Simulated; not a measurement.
# KCl: spectra, masses and deformation potentials

What do the bands imply for light and for carriers? Levels are solved on a fine mesh after the ground state. Runs: cell and atoms relaxed (PAW); reference run (PAW); unstrained (PAW); all lengths changed by -0.5 % (PAW); all lengths changed by +0.5 % (PAW); z strained by -0.5 %, x and y held (PAW); z strained by +0.5 %, x and y held (PAW); equal xy, yz and zx engineering shears of -0.5 % (PAW); equal xy, yz and zx engineering shears of +0.5 % (PAW); atom 1 moved by (0.010, 0.010, 0.010) Å (PAW); atom 1 moved by (-0.010, -0.010, -0.010) Å (PAW).

Method: DFT LDA, frozen-core PAW, scalar-relativistic unless said.

**What was measured.**

From a printed reference work, monograph, for a bulk crystal of KCl: band gap 8.68 eV.

The runs below are set against these values where they give the same quantity.

### 1 The system as given

The structure is cubic, space group Fm-3m (No. 225). Conventional cell: a = 6.293 Å, b = 6.293 Å, c = 6.293 Å, α = 90.00°, β = 90.00°, γ = 90.00°. K (site symmetry m-3m) has 6 Cl at 3.15 Å as nearest neighbours. Cl (site symmetry m-3m) is surrounded by 6 K at 3.15 Å.

Coordinates:

```cif
data_structure
_symmetry_space_group_name_H-M 'P 1'
_symmetry_Int_Tables_number 1
_cell_length_a 4.4498
_cell_length_b 4.4498
_cell_length_c 4.4498
_cell_angle_alpha 60.000
_cell_angle_beta 60.000
_cell_angle_gamma 60.000
_cell_volume 62.30
loop_
_atom_site_label
_atom_site_type_symbol
_atom_site_fract_x
_atom_site_fract_y
_atom_site_fract_z
_atom_site_occupancy
K1 K 0.00000 0.00000 0.00000 1
Cl1 Cl 0.50000 0.50000 0.50000 1
```

Cartesian axes are those of the input's lattice vectors. The structure goes back to a database entry.

### 2 Cell and atoms relaxed, PAW

File input.yaml:

```yaml
crystal:
  lattice:
    - [0.0, 3.14647, 3.14647]
    - [3.14647, 0.0, 3.14647]
    - [3.14647, 3.14647, 0.0]
  atoms:
    - { symbol: K, position: [0.0, 0.0, 0.0] }
    - { symbol: Cl, position: [0.5, 0.5, 0.5] }
kpoints:
  mp_grid: { grid: [10, 10, 10] }
scf:
  occupations: { method: fermi_dirac, width: 0.08 }
hamiltonian:
  xc: lda
  pseudopotentials: { kind: paw }
relax:
  f_tol: 0.002
  max_steps: 80
  cell: {}
output:
  forces: true
  stress: true
```

Command:

```console
dft run input.yaml --threads 1 --pin off --max-ram 3072MiB --backend cpu --events-out ev --progress --plain --runs-dir out
```

Output:

```text
Engine: dft
Pseudopotentials: kind: paw
Pseudopotential: K, paw, valence charge 9, recommended cutoff 420 eV (normal), K.paw
Pseudopotential: Cl, paw, valence charge 7, recommended cutoff 420 eV (normal), Cl.paw
Functional definition: SPW92
  exchange = slater_x
  correlation = pw_c
Crystal: 2 atoms, lattice volume = 62.302 Å³
Basis set: ecut = 420 eV, 1243 PW (Γ)
Bands: 12, of which v1, the nominal top of the filled ones, is band 8 counted from 1 (7 counted from 0)
Symmetry: 48 space group operations
Space group: Fm-3m (ITA 225), of the structure as read, at distance tolerance 4.0e-5 Å
k-points: 47 of 1000
Non-local potential: K, projectors of the file, l = 0: 3, l = 1: 2, l = 2: 2
Non-local potential: Cl, projectors of the file, l = 0: 2, l = 1: 2, l = 2: 2
PAW form: soft (Blöchl's): semilocal exchange-correlation on the pseudo side does not see the compensation charge
PAW frozen core: K, regenerated for the run's functional, and the local potential with it (the file was generated under x = pbe(κ = 0.804, μ = 0.2195149727645171), c = pbe(β = 0.06672455060314922))
PAW frozen core: Cl, regenerated for the run's functional, and the local potential with it (the file was generated under x = pbe(κ = 0.804, μ = 0.2195149727645171), c = pbe(β = 0.06672455060314922))
PAW one-centre angular grid: K, 110 points (default); XC on 64 Gauss nodes
PAW one-centre angular grid: Cl, 110 points (default); XC on 64 Gauss nodes
Initial density: superposition of atomic densities (neutral atoms: chi_scale 0, normalization atom), corrected by the library's trained network
Initial wavefunctions: pseudopotential atomic-orbital guess
Functional: x = slater, c = lda
SCF iter   1: F=—  HF=-2544.258342 eV  |F-HF|=—  |Δ(HF+E_count)|=         —  Δρ=6.16e-3  dr2=2.33e-2  ethr=1.77e-3  ⟨swp⟩=5.5  Hψ=3474  notcnv=0
preconditioner: auto → none  [insulator: Δε(μ)=4.622 eV  Ē_g=14.842 eV  σ=0.080 eV  W_gap=1.00  n_scr=14 (ndim 8)  ℏωp=17.6 eV  f_vac=0.081  D(μ)=0.00/eV (n_scr^D=0)  ε∞_Penn≈2.4]
SCF iter   2: F=—  HF=-2544.250412 eV  |F-HF|=—  |Δ(HF+E_count)|=   7.93e-3  Δρ=2.81e-3  dr2=2.15e-3  ethr=1.46e-4  ⟨swp⟩=2.3  Hψ=1127  notcnv=0
SCF iter   3: F=—  HF=-2544.249753 eV  |F-HF|=—  |Δ(HF+E_count)|=   6.59e-4  Δρ=9.59e-4  dr2=3.29e-4  ethr=1.34e-5  ⟨swp⟩=2.3  Hψ=894  notcnv=0
SCF iter   4: F=—  HF=-2544.249651 eV  |F-HF|=—  |Δ(HF+E_count)|=   1.02e-4  Δρ=8.60e-5  dr2=3.59e-6  ethr=2.06e-6  ⟨swp⟩=2.2  Hψ=753  notcnv=0
SCF iter   5: F=—  HF=-2544.249650 eV  |F-HF|=—  |Δ(HF+E_count)|=   7.89e-7  Δρ=1.47e-5  dr2=3.31e-8  ethr=2.24e-8  ⟨swp⟩=2.6  Hψ=851  notcnv=0
SCF iter   6: F=-2544.249650 eV  HF=-2544.249650 eV  |F-HF|=4.55e-13  |Δ(HF+E_count)|=   1.02e-8  Δρ=7.60e-7  dr2=1.74e-10  ethr=2.07e-10  ⟨swp⟩=1.6  Hψ=1706  notcnv=0
SCF 1 converged in 6 iterations: F = -2544.249650 eV  dr2 = 1.74e-10
relax step   1: F+E_penalty+E_count = -2544.24965024 eV  Δ(F+E_penalty+E_count) = +0.000e0 eV  max|allowed force component| = 2.196e-29 eV/Å  Δτ_max = 0.0000 Å  P = -1.960 GPa  Ω = 62.302 Å³  (6 SCF iters, dr2 threshold 1.00e-7 eV, accepted)
Crystal: 2 atoms, lattice volume = 58.814 Å³
Basis set: ecut = 420 eV, 1139 PW (Γ)
Initial density: handed on by an earlier stage of this run
Initial wavefunctions: those handed on with the density
iter 1 solved again at ethr=1.75e-5 eV; its pass at ethr=3.10e-3 eV (dr2=2.80e-3 eV) is discarded
SCF iter   1: F=—  HF=-2544.284137 eV  |F-HF|=—  |Δ(HF+E_count)|=         —  Δρ=1.50e-3  dr2=2.99e-3  ethr=1.75e-5  ⟨swp⟩=1.0  Hψ=4059  notcnv=0
preconditioner: auto → none  [insulator: Δε(μ)=4.887 eV  Ē_g=15.045 eV  σ=0.080 eV  W_gap=1.00  n_scr=14 (ndim 8)  ℏωp=18.1 eV  f_vac=0.053  D(μ)=0.00/eV (n_scr^D=0)  ε∞_Penn≈2.5]
SCF iter   2: F=—  HF=-2544.282904 eV  |F-HF|=—  |Δ(HF+E_count)|=   1.23e-3  Δρ=7.67e-4  dr2=2.91e-4  ethr=1.75e-5  ⟨swp⟩=2.0  Hψ=875  notcnv=0
SCF iter   3: F=—  HF=-2544.282830 eV  |F-HF|=—  |Δ(HF+E_count)|=   7.44e-5  Δρ=2.72e-4  dr2=4.03e-5  ethr=1.82e-6  ⟨swp⟩=2.0  Hψ=704  notcnv=0
SCF iter   4: F=—  HF=-2544.282827 eV  |F-HF|=—  |Δ(HF+E_count)|=   3.02e-6  Δρ=1.00e-4  dr2=6.97e-6  ethr=2.52e-7  ⟨swp⟩=1.0  Hψ=564  notcnv=0
SCF iter   5: F=—  HF=-2544.282825 eV  |F-HF|=—  |Δ(HF+E_count)|=   1.49e-6  Δρ=1.77e-5  dr2=2.15e-7  ethr=4.36e-8  ⟨swp⟩=2.9  Hψ=950  notcnv=0
SCF iter   6: F=-2544.282825 eV  HF=-2544.282825 eV  |F-HF|=1.43e-9  |Δ(HF+E_count)|=   2.70e-8  Δρ=2.43e-6  dr2=3.70e-9  ethr=1.25e-9  ⟨swp⟩=4.0  Hψ=1753  notcnv=0
SCF 2 converged in 6 iterations: F = -2544.282825 eV  dr2 = 3.70e-9
relax step   2: F+E_penalty+E_count = -2544.28282526 eV  Δ(F+E_penalty+E_count) = -3.318e-2 eV  max|allowed force component| = 2.942e-30 eV/Å  Δτ_max = 0.0000 Å  P = -1.022 GPa  Ω = 58.814 Å³  energy of the carried Pulay correction = +7.416e-5 eV  (6 SCF iters, dr2 threshold 2.00e-7 eV, accepted)
Crystal: 2 atoms, lattice volume = 55.433 Å³
Basis set: ecut = 420 eV, 1067 PW (Γ)
iter 1 solved again at ethr=1.56e-5 eV; its pass at ethr=3.10e-3 eV (dr2=2.50e-3 eV) is discarded
SCF iter   1: F=—  HF=-2544.292652 eV  |F-HF|=—  |Δ(HF+E_count)|=         —  Δρ=1.51e-3  dr2=2.69e-3  ethr=1.56e-5  ⟨swp⟩=1.0  Hψ=4058  notcnv=0
preconditioner: auto → none  [insulator: Δε(μ)=5.110 eV  Ē_g=15.184 eV  σ=0.080 eV  W_gap=1.00  n_scr=14 (ndim 8)  ℏωp=18.7 eV  f_vac=0.038  D(μ)=0.00/eV (n_scr^D=0)  ε∞_Penn≈2.5]
SCF iter   2: F=—  HF=-2544.291512 eV  |F-HF|=—  |Δ(HF+E_count)|=   1.14e-3  Δρ=7.51e-4  dr2=2.57e-4  ethr=1.56e-5  ⟨swp⟩=2.0  Hψ=871  notcnv=0
SCF iter   3: F=—  HF=-2544.291446 eV  |F-HF|=—  |Δ(HF+E_count)|=   6.58e-5  Δρ=2.62e-4  dr2=3.48e-5  ethr=1.60e-6  ⟨swp⟩=2.0  Hψ=704  notcnv=0
SCF iter   4: F=—  HF=-2544.291435 eV  |F-HF|=—  |Δ(HF+E_count)|=   1.10e-5  Δρ=4.34e-5  dr2=8.90e-7  ethr=2.17e-7  ⟨swp⟩=2.0  Hψ=831  notcnv=0
SCF iter   5: F=-2544.291435 eV  HF=-2544.291435 eV  |F-HF|=1.52e-8  |Δ(HF+E_count)|=   1.76e-7  Δρ=9.20e-6  dr2=2.64e-8  ethr=1.25e-9  ⟨swp⟩=4.0  Hψ=1833  notcnv=0
SCF 3 converged in 5 iterations: F = -2544.291435 eV  dr2 = 2.64e-8
relax step   3: F+E_penalty+E_count = -2544.29143519 eV  Δ(F+E_penalty+E_count) = -8.610e-3 eV  max|allowed force component| = 1.742e-30 eV/Å  Δτ_max = 0.0000 Å  P = +0.293 GPa  Ω = 55.433 Å³  energy of the carried Pulay correction = +1.503e-4 eV  (5 SCF iters, dr2 threshold 2.00e-7 eV, accepted)
Crystal: 2 atoms, lattice volume = 56.152 Å³
iter 1 solved again at ethr=6.42e-7 eV; its pass at ethr=3.10e-3 eV (dr2=1.03e-4 eV) is discarded
SCF iter   1: F=—  HF=-2544.292063 eV  |F-HF|=—  |Δ(HF+E_count)|=         —  Δρ=3.25e-4  dr2=1.25e-4  ethr=6.42e-7  ⟨swp⟩=2.0  Hψ=4007  notcnv=0
preconditioner: auto → none  [insulator: Δε(μ)=5.117 eV  Ē_g=15.153 eV  σ=0.080 eV  W_gap=1.00  n_scr=14 (ndim 8)  ℏωp=18.5 eV  f_vac=0.049  D(μ)=0.00/eV (n_scr^D=0)  ε∞_Penn≈2.5]
SCF iter   2: F=—  HF=-2544.292008 eV  |F-HF|=—  |Δ(HF+E_count)|=   5.45e-5  Δρ=1.60e-4  dr2=1.18e-5  ethr=6.42e-7  ⟨swp⟩=2.0  Hψ=854  notcnv=0
SCF iter   3: F=—  HF=-2544.292005 eV  |F-HF|=—  |Δ(HF+E_count)|=   3.19e-6  Δρ=5.60e-5  dr2=1.62e-6  ethr=7.40e-8  ⟨swp⟩=2.0  Hψ=704  notcnv=0
SCF iter   4: F=-2544.292005 eV  HF=-2544.292005 eV  |F-HF|=3.65e-9  |Δ(HF+E_count)|=   3.73e-7  Δρ=9.89e-6  dr2=5.00e-8  ethr=1.25e-9  ⟨swp⟩=2.9  Hψ=2133  notcnv=0
SCF 4 converged in 4 iterations: F = -2544.292005 eV  dr2 = 5.00e-8
relax step   4: F+E_penalty+E_count = -2544.29200453 eV  Δ(F+E_penalty+E_count) = -5.693e-4 eV  max|allowed force component| = 1.454e-30 eV/Å  Δτ_max = 0.0000 Å  P = -0.028 GPa  Ω = 56.152 Å³  energy of the carried Pulay correction = +1.337e-4 eV  (4 SCF iters, dr2 threshold 2.00e-7 eV, accepted)
Initial wavefunctions: pseudopotential atomic-orbital guess (no wavefunctions were taken with the density)
iter 1 solved again at ethr=1.30e-6 eV; its pass at ethr=3.10e-3 eV (dr2=2.07e-4 eV) is discarded
SCF iter   1: F=—  HF=-2544.291912 eV  |F-HF|=—  |Δ(HF+E_count)|=         —  Δρ=5.93e-5  dr2=2.68e-7  ethr=1.30e-6  ⟨swp⟩=2.4  Hψ=4811  notcnv=0
eigensolver tolerance schedule: the retry pair's looser diagonalisation over-reported the residual by 773.13 of it (diagonalisation noise at 0.48 of the residual, at the tolerance the schedule requests for it); recorded, not acted on — ethr = c·dr2/N_el stays at c = 1.0e-1
preconditioner: auto → none  [insulator: Δε(μ)=5.107 eV  Ē_g=15.154 eV  σ=0.080 eV  W_gap=1.00  n_scr=14 (ndim 8)  ℏωp=18.5 eV  f_vac=0.042  D(μ)=0.00/eV (n_scr^D=0)  ε∞_Penn≈2.5]
SCF iter   2: F=—  HF=-2544.291910 eV  |F-HF|=—  |Δ(HF+E_count)|=   2.00e-6  Δρ=2.88e-5  dr2=5.81e-8  ethr=1.67e-9  ⟨swp⟩=2.5  Hψ=930  notcnv=0
SCF iter   3: F=—  HF=-2544.291910 eV  |F-HF|=—  |Δ(HF+E_count)|=   4.95e-9  Δρ=3.35e-6  dr2=5.14e-9  ethr=3.63e-10  ⟨swp⟩=1.9  Hψ=860  notcnv=0
SCF iter   4: F=—  HF=-2544.291910 eV  |F-HF|=—  |Δ(HF+E_count)|=   1.54e-9  Δρ=4.42e-7  dr2=5.71e-11  ethr=3.21e-11  ⟨swp⟩=2.0  Hψ=837  notcnv=0
SCF iter   5: F=-2544.291910 eV  HF=-2544.291910 eV  |F-HF|=0.00e0  |Δ(HF+E_count)|=  9.09e-13  Δρ=9.88e-8  dr2=1.70e-12  ethr=1.00e-12  ⟨swp⟩=5.0  Hψ=2087  notcnv=0
SCF 5 converged in 5 iterations: F = -2544.291910 eV  dr2 = 1.70e-12
relax step   5: F+E_penalty+E_count = -2544.29191017 eV  Δ(F+E_penalty+E_count) = +9.436e-5 eV  max|allowed force component| = 1.274e-30 eV/Å  Δτ_max = 0.0000 Å  P = -0.029 GPa  Ω = 56.152 Å³  stress off target by 2.93e-2 GPa  SCF on the basis re-selected at this cell (its energy is not comparable with the rows above)  (5 SCF iters)
basis re-selected at this cell: Δ(F+E_penalty+E_count) = +9.436e-5 eV, ΔP = -0.001 GPa vs the last step (what re-selecting the basis moved, of the pressure what is left beyond the Pulay correction that the steps carried, after the strain that the cell walked since its last selection, with what the two solves' SCF thresholds leave and, on support functions, any second-order correction that the steps lacked; it is no measure of the basis error at this ecutwfc). This SCF's stress stands 2.93e-2 GPa from its target on what of the cell is left free (relax.cell.stress_tol is 5.00e-2 GPa) and its largest allowed force component is 1.27e-30 eV/Å (relax.f_tol is 2.00e-3 eV/Å): within both
SCF converged after 5 iterations
Free energy (F): -2544.291910 eV
Harris-Foulkes:  -2544.291910 eV  (|F-HF|=0.00e0)
Internal energy: -2544.291910 eV  (E = F + TS)
E sigma→0 (E₀):  -2544.291910 eV
Fermi energy:    4.050681 eV
--- Per-component energies (eV) ---
  E_band       = -121.623869
  E_kinetic    = 416.107405
  E_local      = -791.884098  (includes V_loc(G=0)·N_el)
  E_nonlocal   = 45.649319
  E_hartree    = 261.628012
  E_xc         = -239.638210
  E_vxc        = -285.968858  (∫ρ·V_xc dr)
  E_paw        = -1368.006522  (= ΣΔE_a)
  E_vpaw       = -28.783772  (= ΣTr[D̂ρ^β])
  E_aug_tail   = 0.000096  (compensation charges beyond the density's cutoff)
  E_ewald      = -868.595904
  E_core_change = 0.447992  (= ΣΔE_core)
  E_smearing   = -0.000000  (= −TS)
  E_closure    = 0.000000  (closes the sum)
  Σ components = -2544.291910   (vs F -2544.291910, Δ=0.00e0)
--- Forces (eV/Å), atoms counted from 1 ---
  atom   1  K     -0.00000000     0.00000000     0.00000000
  atom   2  Cl     0.00000000    -0.00000000     0.00000000
  max |Σ_I F_I| component: 1.87e-30 eV/Å
--- Stress (GPa, compression-positive) ---
       -0.029262      -0.000000      -0.000000
       -0.000000      -0.029262      -0.000000
       -0.000000      -0.000000      -0.029262
  P = ⅓ Tr σ = -0.0293 GPa (-0.293 kbar)
--- Relaxed structure (4 steps of the walk, 4 accepted, 1 SCFs on fresh bases) ---
  F+E_penalty+E_count = -2544.29191017 eV   max|allowed force component| = 1.274e-30 eV/Å   (the final SCF, on the basis selected at the relaxed cell)
  cell:  # Å, volume = 56.1520 Å³
    - [-8.154964163959088e-34, 3.039334261058257, 3.039334261058257]
    - [3.039334261058257, -4.229158787303339e-33, 3.039334261058257]
    - [3.039334261058257, 3.039334261058257, 8.91453214624114e-34]
  atoms:
    - { symbol: K, position: [1.7342614132956112e-34, -1.6322460360428797e-34, -1.8362767905485053e-34] }
    - { symbol: Cl, position: [0.5, 0.5, 0.5] }
```

It took 10 s on 1 thread of Intel Xeon Platinum 8488C (Sapphire Rapids), shared host; peak memory 0.47 GiB.

The steps of the relaxation:

| step | energy from step 1 (eV/cell) | largest force component (eV/Å) | pressure (GPa) | volume (Å³) |
| --- | --- | --- | --- | --- |
| 1 | 0.0000 | 0.0000 | -1.96 | 62.30 |
| 2 | -0.0332 | 0.0000 | -1.02 | 58.81 |
| 3 | -0.0418 | 0.0000 | 0.29 | 55.43 |
| 4 | -0.0424 | 0.0000 | -0.03 | 56.15 |
| 5 | -0.0423 | 0.0000 | -0.03 | 56.15 |

Step 1 is the start. Step 5 repeats the geometry before on a plane-wave basis chosen anew for that cell, so the energy can jump there without any move; the table keeps such jumps.

| input's cell | before | after | change |
| --- | --- | --- | --- |
| a (Å) | 4.450 | 4.298 | -3.4 % |
| b (Å) | 4.450 | 4.298 | -3.4 % |
| c (Å) | 4.450 | 4.298 | -3.4 % |
| volume (Å³/atom) | 31.15 | 28.08 | -9.9 % |

(Continued in part 2 of 3.)
